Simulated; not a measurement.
# One shape, several levels: NO2 (nitrogen dioxide)

Aim: a comparison of 6 runs (UHF/cc-pVTZ, UB3LYP/6-31G*, UBLYP/cc-pVTZ, UPBE-QIDH/cc-pVTZ, UCCSD/cc-pVTZ) of NO2 (nitrogen dioxide). 

The results are computed with an electronic-structure code.

34 further runs of the same task are left out: 34 set aside as unsound or not needed.

**What is known from experiment.**

Nitrogen dioxide is a bent molecule. In the gas phase, a compiled structure gives an N–O bond length of 1.188 ± 0.005 Å and an O–N–O angle of 134.10 ± 0.25° [4].

Its compiled enthalpy of formation from the elements, for the ideal gas at 0 K, is 8.59 ± 0.2 kcal/mol [1]. At 298 K, reference works give 34.23 ± 0.5 kJ/mol [2] and 7.93 kcal/mol [3]. The second of these is about 33 kJ/mol, so the two differ by roughly 1 kJ/mol, more than the uncertainty attached to the first. The molar heat capacity of the gas at constant volume is listed as 6.9 cal/(mol K) at room temperature [8].

The first adiabatic ionisation energy is 9.586 ± 0.002 eV [6] and the electron affinity 2.273 eV [7], both compiled values. The gas-phase proton affinity is tabulated as 591.0 kJ/mol [5]. For the oxygen 1s level, a compilation of gas-phase photoelectron data gives a binding energy of 541.3 eV [11].

The permanent electric dipole moment is listed as 0.316 × 10⁻¹⁸ esu cm, and the mean polarisability volume as 30.2 × 10⁻²⁵ cm³ [9].

In the near infrared, the ν₁+3ν₃ combination band of the main isotopologue, ¹⁶O¹⁴N¹⁶O, is centred at 5984.7 cm⁻¹, a value quoted from earlier work [10]. The same band of ¹⁸O¹⁴N¹⁸O was first observed at 5854 cm⁻¹, with a Fourier-transform spectrometer coupled to an optical cavity that lengthens the absorption path [10]. That measurement was made at room temperature on a gas mixture at a total pressure of 8.2 mbar, prepared by oxygen exchange between NO₂ and H₂¹⁸O [10]. Replacing both oxygen atoms thus lowers the band centre by about 131 cm⁻¹. Because of anharmonicity, both centres lie below the corresponding sums of harmonic wavenumbers.

Sources

[1] a printed reference work, on enthalpies of formation of small gas molecules
[2] a printed reference work, on thermodynamic properties of minerals and nitrogen compounds
[3] a printed reference work, on thermochemical properties of nickel, niobium and nitrogen compounds
[4] a printed reference work, on bond lengths and angles of inorganic molecules
[5] a printed reference work, on gas-phase proton affinities and ionisation energies
[6] a printed reference work, on ionisation energies of gas-phase atoms and small molecules
[7] a printed reference work, on electron affinities and ionization of atoms and molecules
[8] a printed reference work, on kinetic theory and specific heats of gases
[9] a printed reference work, on physical properties of adsorbate gases and vapors
[10] "Experimental observation of the ν1+3ν3 combination bands of 16O14N18O and 18O14N18O in the near infrared spectral region" (2024, doi:10.1016/j.heliyon.2024.e24853)
[11] a printed reference work, on core-level binding energies from photoelectron spectroscopy

This is context; the session makes no direct comparison.

### 1 The system as given

NO2 has 3 atoms, charge 0, and is taken as a doublet. SMILES: `[O]N=O`. One bond was lengthened or shortened from a relaxed shape.

Bond lengths: O1–N2 1.183 Å, N2–O3 1.538 Å. Angles: O1–N2–O3 134.8°.

### 2 A single-point energy at UHF/cc-pVTZ (run 1)

input.yaml reads:

```yaml
crystal:
  periodic: [false, false, false]
  atoms:
    - {symbol: O, position_ang: [0.113421, -1.412283, -0.086720]}
    - {symbol: "N", position_ang: [-0.361809, -0.339203, -0.233230]}
    - {symbol: O, position_ang: [0.055690, 1.091300, 0.145270]}
basis:
  gaussian:
    orbitals: cc-pVTZ
total_charge: 0
magnetization:
  spin_polarized: true
  initial_magnetization: 1
hamiltonian:
  xc: hf
accuracy: high
output: {orbitals: {seedname: orbitals}}
```

Launch:

```bash
dft run input.yaml --threads 1 --pin off --max-ram 3480MiB --events-out events.jsonl --progress --plain --runs-dir runs
```

The program printed, cut to the lines that bear on the results:

```text
Warning: RAYON_NUM_THREADS=1 ignored (pool sized by the plan → 1); use --threads N
Functional definition: HF
  name "HF"
[...]
1435 factors; integrals over basis functions are off by at most 2.6e-9 eV
[...]
mean field -5552.45577866 eV, -204.0489862761 hartree, gradient 2.7e-8 eV, S^2 1.133186; 9 other end points of the search recorded, 0 dependent functions left out
reference -5552.45577866 eV, -204.0489862761 hartree; 12, 11 occupied and 78, 79 virtual orbitals, 1435 factors
Total energy: -5552.45577866 eV, -204.0489862761 hartree
```

It took 15 s on 1 thread of Arm Neoverse V2, shared host; peak memory 0.2 GiB.

### 3 A single-point energy at UB3LYP/6-31G(d) (spherical functions) (run 2)

input.yaml, as its differences from that of step 2:

```diff
@@ -7,10 +7,5 @@
 basis:
-  gaussian:
-    orbitals: cc-pVTZ
-total_charge: 0
-magnetization:
-  spin_polarized: true
-  initial_magnetization: 1
-hamiltonian:
-  xc: hf
+  gaussian: {orbitals: 6-31G_st_-spherical.json}
+magnetization: {spin_polarized: true, initial_magnetization: 1}
+hamiltonian: {xc: {name: B3LYP}}
 accuracy: high
```

The basis set 6-31G* is read from a file made from the Basis Set Exchange's data (not shown).

Launch:

```bash
dft run input.yaml --threads 1 --pin off --max-ram 3480MiB --events-out events.jsonl --progress --plain --runs-dir runs
```

The program printed:

```text
Warning: RAYON_NUM_THREADS=1 ignored (pool sized by the plan → 1); use --threads N
Functional definition: B3LYP
  name "B3LYP"
  parameter a0 = 0.2
  parameter ax = 0.72
  parameter ac = 0.81
  exchange = (1 - a0 - ax)*slater_x + ax*b88_x + a0*exact_x
  correlation = (1 - ac)*vwn_rpa_c + ac*lyp_c
801 factors; integrals over basis functions are off by at most 3.3e-9 eV
mean field evaluation 1: about -5574.0615 eV, gradient 3.3e1 eV
mean field evaluation 2: about -5493.5528 eV, gradient 1.2e2 eV
mean field evaluation 4: about -5577.9256 eV, gradient 1.2e1 eV
mean field evaluation 8: about -5578.4898 eV, gradient 6.6e-1 eV
mean field evaluation 16: about -5578.5877 eV, gradient 6.7e-3 eV
mean field evaluation 32: about -5578.5877 eV, gradient 3.5e-7 eV
mean field -5578.58774739 eV, -205.0093184139 hartree, gradient 3.1e-8 eV, S^2 0.766141; 2 other end points of the search recorded, 0 dependent functions left out
reference -5578.58776461 eV, -205.0093190469 hartree; 12, 11 occupied and 30, 31 virtual orbitals, 801 factors
Total energy: -5578.58776461 eV, -205.0093190469 hartree
```

Run time: 2.6 s. Hardware: 1 thread of Arm Neoverse V2, shared host; peak memory 0.13 GiB.

Runs 3 to 5 aren't shown in full; the table further down has their settings and results.

### 4 The energy at UCCSD/cc-pVTZ (run 6)

job.yaml reads:

```yaml
crystal:
  periodic: [false, false, false]
  atoms:
    - symbol: O
      position_ang: [0.113421, -1.412283, -0.086720]
    - symbol: "N"
      position_ang: [-0.361809, -0.339203, -0.233230]
    - symbol: O
      position_ang: [0.055690, 1.091300, 0.145270]
basis:
  gaussian:
    orbitals: cc-pVTZ
magnetization:
  spin_polarized: true
  initial_magnetization: 1
correlation:
  method: ccsd
  frozen_orbitals: {"N": 1, O: 1}
accuracy: high
scf:
  omitted_lower_state_checks: [cluster_reference, increment]
```

Launch:

```bash
dft run job.yaml --threads 1 --pin off --max-ram 3480MiB --events-out events.jsonl --progress --plain --runs-dir runs
```

The program printed:

```text
Warning: RAYON_NUM_THREADS=1 ignored (pool sized by the plan → 1); use --threads N
[... 23 lines left out ...]
3 core orbitals not correlated: weight in the atoms' cores, before any rotation towards them, 1.000 or more for the frozen orbitals, at most 0.000 for the correlated occupied ones
[... 50 lines left out ...]
Total energy: -5570.11260858 eV, -204.6978628074 hartree
Checks for a lower state left out: cluster_reference, increment
```

Run time: 64 s. Hardware: 1 thread of Arm Neoverse V2, shared host; peak memory 1 GiB.

### 5 The series

| run | level | Cartesian functions | frozen core orbitals | energy (Eh) | HOMO energy (eV) | LUMO energy (eV) | ⟨S²⟩ | wall time |
| --- | --- | --- | --- | --- | --- | --- | --- | --- |
| 1 | UHF/cc-pVTZ | no | – | -204.048986 | -12.23 | 2.10 | 1.133 | 15 s |
| 2 | UB3LYP/6-31G* (spherical functions) | no | – | -205.009319 | -8.61 | -4.55 | 0.766 | 2.6 s |
| 3 | UB3LYP/6-31G* (Cartesian functions) | yes | – | -205.013541 | -8.64 | -4.58 | 0.766 | 2.5 s |
| 4 | UBLYP/cc-pVTZ | no | – | -205.106684 | -7.26 | -5.65 | 0.756 | 4.2 s |
| 5 | UPBE-QIDH/cc-pVTZ | no | 3 | -204.823472 | -11.31 | -1.14 | 0.806 | 14 s |
| 6 | UCCSD/cc-pVTZ | no | 3 | -204.697863 | – | – | 1.133 | 64 s |

### 6 Summary of results

```
                                          quantity          value
                               run 6: total energy  -204.69786 Eh
run 6: correlation energy (3 core orbitals frozen)     -648.9 mEh
          run 6: ⟨S²⟩ of the reference determinant          1.133
                              run 6: T1 diagnostic          0.089
```

Totals of different functionals can't be ranked against each other. Spin contamination of the reference: run 6 ⟨S²⟩ = 1.13, run 1 ⟨S²⟩ = 1.13. All runs together took 1.7 min, the longest 64 s.
